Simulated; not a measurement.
# Pt: the equilibrium cell

Aim: relax this structure of elemental Pt; it need not be the element's stable one.

Method: DFT r2SCAN, scalar-relativistic, plane waves, PAW.

### Step 1. The starting structure

Symmetry: Fm-3m, No. 225, cubic system. The conventional cell has a = 3.943 Å, b = 3.943 Å, c = 3.943 Å, α = 90.00°, β = 90.00°, γ = 90.00°. Around Pt (site symmetry m-3m) lie 12 Pt at 2.79 Å.

As a file:

```
CELL_PARAMETERS angstrom
0.00000 1.97158 1.97158
1.97158 0.00000 1.97158
1.97158 1.97158 0.00000
ATOMIC_POSITIONS crystal
Pt 0.00000 0.00000 0.00000
```

Source of the structure: the Materials Project (structure only).

(A quick probe on a coarse mesh, which set the mesh and smearing, is not shown.)

### Step 3. Full relaxation

Contents of input.yaml:

```yaml
crystal:
  lattice:
    - [0.0, 1.9715751809, 1.9715751809]
    - [1.9715751809, 0.0, 1.9715751809]
    - [1.9715751809, 1.9715751809, 0.0]
  atoms:
    - { symbol: Pt, position: [0.0, 0.0, 0.0] }
basis:
  ecutwfc: 500
kpoints:
  mp_grid: { grid: [18, 18, 18] }
hamiltonian:
  xc: r2scan
scf:
  occupations: { method: gaussian, width: 0.1 }
output:
  forces: true
  stress: true
  eigenvalues: true
relax:
  adjacent_minimum: "off"
  f_tol: 0.005
  max_steps: 80
  cell: { stress_tol: 0.05 }
```

Q: Predict the outcome of this session. Wanted: relaxed cell; volume; energy, smearing taken to zero; gap on the mesh; remaining pressure.

As calculated:

```
                      quantity                                                                      value
   relaxed cell (conventional)  a = 3.940 Å, b = 3.940 Å, c = 3.940 Å, α = 90.00°, β = 90.00°, γ = 90.00°
          space group (0.01 Å)                                                            Fm-3m (No. 225)
                        volume                                                              15.29 Å³/atom
energy, smearing taken to zero                                                        -12536.7830 eV/atom
               gap on the mesh                                                               none (metal)
            remaining pressure                                                                  -0.01 GPa
```

In words: The volume hardly moved (-0.2 %). Measured lattice constant a of Pt: 3.9239 Å (300 K; a printed reference work, textbook). This calculation gives 3.940 Å (+0.4 %). That is the cell relaxed with r2SCAN, without thermal expansion or zero-point motion. The mesh shows no gap. Spin-orbit coupling is left out for Pt.

**Sources of the measured values.**

From a printed reference work, textbook, for a bulk crystal of Pt at 300 K: lattice constant a 3.9239 Å.

Wall times: r2SCAN single point, 0.71 s; r2SCAN cell relaxation, 7.8 s. They ran on 2 threads (processor not recorded). This isn't a like-for-like benchmark. The program was a development build.
